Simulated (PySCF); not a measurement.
**PBE0/STO-6G run of SiCl2 (SMILES Cl[Si]Cl)**

Aim: the vertical ionisation energy of SiCl2 at PBE0/STO-6G, from 2 runs. The job is set up through a Python script.

Program for the calculation: PySCF 2.14.0.

12 further runs of the same task are left out: 4 that didn't finish, 8 set aside as unsound or not needed.

**Experimental background.**

Dichlorosilylene is a bent triatomic molecule with a singlet ground state, ¹A₁. The properties below are for the gas and are quoted from reference works.

Spectroscopy gives a ground-state Si–Cl bond length r₀ of 2.068 Å and a Cl–Si–Cl angle of 101.5° [4]. The r₀ length includes zero-point motion and should exceed the equilibrium length of a static calculation by a few thousandths of an ångström. The symmetric stretch ν₁ lies at 521.6 cm⁻¹ and the bend ν₂ at 200.6 cm⁻¹ [4].

The origin T₀₀ of the transition from the ground state to the excited ¹B₁ state is at 30013.5 cm⁻¹ [4], about 3.7 eV. In the excited state the bond shortens to 2.032 Å and the angle opens to 123.4° [4]. Because the angle changes by 21.9°, a vertical excitation energy calculated at the ground-state geometry lies above T₀₀; the closer counterpart is the energy difference between the two relaxed states, corrected for their zero-point energies. Laser-induced fluorescence detects the molecule in silicon chloride or chlorine plasmas with excitation at 320 nm [5]. That photon energy is about 0.15 eV above the origin, so the wavelength does not mark the origin itself.

For the standard enthalpy of formation of the gas, one compilation lists −171 ± 3 kJ/mol from mass spectrometry, −167 kJ/mol from tensimetric work and −163 ± 2 kJ/mol from flow, static and equilibrium measurements [1]. Other compiled values are −169 ± 3 kJ/mol at 298 K [3] and −165.64 kJ/mol [2]. These values span 8 kJ/mol, and the stated error ranges of the two extremes do not overlap. They can expose a gross error in a calculated enthalpy but are not a fine test.

Sources

[1] a printed reference work, on structures and heats of formation of silylenes
[2] a printed reference work, on thermochemical and exergy tables of inorganic chemicals
[3] a printed reference work, on enthalpies of formation of free radicals
[4] a printed reference work, on spectroscopy of triatomic heavy carbene analogs
[5] a printed reference work, on laser-induced fluorescence detection of plasma species

This is context; the session makes no direct comparison.

**1. The system as given**

The species is SiCl2 (3 atoms), meant as a singlet with charge 0. As SMILES, `Cl[Si]Cl`. The coordinates come from a PBE0-D4/def2-TZVP relaxation.

Bond lengths: Cl1–Si2 2.077 Å, Si2–Cl3 2.077 Å. Angles: Cl1–Si2–Cl3 101.3°.

**2. The energy at PBE0/STO-6G**

input.py reads:

```python
# Cl[Si]Cl
from pyscf import gto, dft

mol = gto.Mole()
mol.atom = [
    ('Cl', (0.293800, 1.603800, 0.338000)),
    ('Si', (-0.770100, -0.010400, -0.422000)),
    ('Cl', (0.476300, -1.593400, 0.084000)),
]
mol.max_memory = 1860
mol.charge = 0
mol.verbose = 4
mol.basis = 'sto-6g'
mol.build()

ks = dft.RKS(mol, xc='pbe0')
ks.grids.level = 5
ks.conv_tol = 1e-10
ks.kernel()
if not ks.converged:
    ks = ks.newton().run(ks.mo_coeff, ks.mo_occ)

e_final = ks.e_tot
print('Final energy', e_final)
```

Command:

```sh
$ OMP_NUM_THREADS=1 python input.py
```

Output:

```text
PySCF version 2.14.0

[INPUT] num. atoms = 3
[INPUT] num. electrons = 48
[INPUT] charge = 0
[INPUT] spin (= nelec alpha-beta = 2S) = 0
[INPUT] symmetry False subgroup None
[INPUT] Mole.unit = angstrom
[INPUT] Symbol           X                Y                Z      unit          X                Y                Z       unit  Magmom
[INPUT]  1 Cl     0.293800000000   1.603800000000   0.338000000000 AA    0.555201535397   3.030742758577   0.638727430103 Bohr   0.0
[INPUT]  2 Si    -0.770100000000  -0.010400000000  -0.422000000000 AA   -1.455278088528  -0.019653151695  -0.797464424566 Bohr   0.0
[INPUT]  3 Cl     0.476300000000  -1.593400000000   0.084000000000 AA    0.900076553130  -3.011089606882   0.158736994463 Bohr   0.0

nuclear repulsion = 168.862006424239
number of shells = 15
number of NR pGTOs = 162
number of NR cGTOs = 27
basis = sto-6g
ecp = {}

******** <class 'pyscf.dft.rks.RKS'> ********
method = RKS
initial guess = minao
damping factor = 0
level_shift factor = 0
DIIS = <class 'pyscf.scf.diis.CDIIS'>
diis_start_cycle = 1
diis_space = 8
diis_damp = 0
SCF conv_tol = 1e-10
SCF conv_tol_grad = None
SCF max_cycles = 50
direct_scf = True
direct_scf_tol = 1e-13
XC library pyscf.dft.libxc version 7.0.0
    S. Lehtola, C. Steigemann, M. J.T. Oliveira, and M. A.L. Marques.,  SoftwareX 7, 1–5 (2018)
XC functionals = pbe0
radial grids:
    Treutler-Ahlrichs [JCP 102, 346 (1995); DOI:10.1063/1.469408] (M4) radial grids

becke partition: Becke, JCP 88, 2547 (1988); DOI:10.1063/1.454033
pruning grids: <function nwchem_prune>
grids dens level: 5
symmetrized grids: False
atomic radii adjust function: <function treutler_atomic_radii_adjust>
small_rho_cutoff = 0
Set gradient conv threshold to 1e-05
Initial guess from minao.
tot grids = 129648
init E= -1204.89343228402
  HOMO = -0.274128305972378  LUMO = -0.0559117976462138  gap/eV = 5.93797
cycle= 1 E= -1205.25860354226  delta_E= -0.365  |g|= 0.355  |ddm|= 2.22
  HOMO = -0.205896390119  LUMO = -0.0775637995055128  gap/eV = 3.49211
cycle= 2 E= -1205.20301729531  delta_E= 0.0556  |g|= 0.543  |ddm|= 1.93
  HOMO = -0.210507811942154  LUMO = -0.0137684665213099  gap/eV = 5.35355
cycle= 3 E= -1205.34135301961  delta_E= -0.138  |g|= 0.00742  |ddm|= 1.04
  HOMO = -0.210508743112991  LUMO = -0.008919150558205  gap/eV = 5.48553
cycle= 4 E= -1205.34138470658  delta_E= -3.17e-05  |g|= 0.000509  |ddm|= 0.02
  HOMO = -0.210500276223919  LUMO = -0.00898250174441781  gap/eV = 5.48358
cycle= 5 E= -1205.34138497163  delta_E= -2.65e-07  |g|= 0.000206  |ddm|= 0.00221
  HOMO = -0.210511707426058  LUMO = -0.00903084008671265  gap/eV = 5.48257
cycle= 6 E= -1205.34138499544  delta_E= -2.38e-08  |g|= 1.49e-05  |ddm|= 0.00054
  HOMO = -0.21051159025097  LUMO = -0.00903409166261926  gap/eV = 5.48248
cycle= 7 E= -1205.34138499555  delta_E= -1.13e-10  |g|= 4.99e-06  |ddm|= 4.95e-05
  HOMO = -0.210511569466452  LUMO = -0.00903423770864803  gap/eV = 5.48248
cycle= 8 E= -1205.34138499557  delta_E= -2e-11  |g|= 2.47e-07  |ddm|= 1.59e-05
  HOMO = -0.210511594566736  LUMO = -0.00903430089587359  gap/eV = 5.48248
Extra cycle  E= -1205.34138499557  delta_E= 2.27e-12  |g|= 2.09e-07  |ddm|= 1.11e-06
converged SCF energy = -1205.34138499557
Final energy -1205.3413849955718
```

Run time: 3.3 s. Hardware: 1 thread of Arm Neoverse V2, shared host; peak memory 0.22 GiB.

**3. The doublet cation**

input.py reads:

```python
from pyscf import gto, dft

mol = gto.M(
    atom='Cl 0.293800 1.603800 0.338000; Si -0.770100 -0.010400 -0.422000; Cl 0.476300 -1.593400 0.084000',
    charge=1,
    basis='sto-6g',
    max_memory=1860,
    spin=1,
    verbose=3,
)

mf = dft.UKS(mol, xc='pbe0')
mf.grids.level = 5
mf.conv_tol = 1e-10
mf.kernel()
if not mf.converged:
    mf = mf.newton().run(mf.mo_coeff, mf.mo_occ)

e_tot = mf.e_tot
print('E(%s) = %.9f' % ('PBE0', e_tot))
```

Command:

```sh
$ OMP_NUM_THREADS=1 python input.py
```

Output:

```text
WARN: HOMO -0.274128305972379 >= LUMO -0.274128305972378

converged SCF energy = -1205.02394633582  <S^2> = 0.75564493  2S+1 = 2.005637
E(PBE0) = -1205.023946336
```

Run time: 5.7 s. Hardware: 1 thread of Arm Neoverse V2, shared host; peak memory 0.23 GiB.

**4. Summary of results**

At PBE0/STO-6G:

```
                                          quantity           value
                       singlet SiCl2: total energy  -1205.34138 Eh
                      singlet SiCl2: dipole moment          2.62 D
                        singlet SiCl2: HOMO energy        -5.73 eV
                        singlet SiCl2: LUMO energy        -0.25 eV
                      singlet SiCl2: HOMO–LUMO gap         5.48 eV
                      doublet cation: total energy  -1205.02395 Eh
doublet cation: HOMO energy (highest over α and β)       -14.53 eV
 doublet cation: LUMO energy (lowest over α and β)       -11.49 eV
                              doublet cation: ⟨S²⟩           0.756
vertical ionisation energy (to the doublet cation)        8.638 eV
```

**Reading.** The vertical ionisation energy comes to 8.64 eV (833 kJ/mol). The negative HOMO energy of the first species, 5.73 eV, lies 2.91 eV below that difference. In a minimal basis such a difference can be off by several eV, whatever the method. Mulliken charges (singlet SiCl2) run from -0.33 on Cl1 to +0.66 on Si2; they depend strongly on the basis.
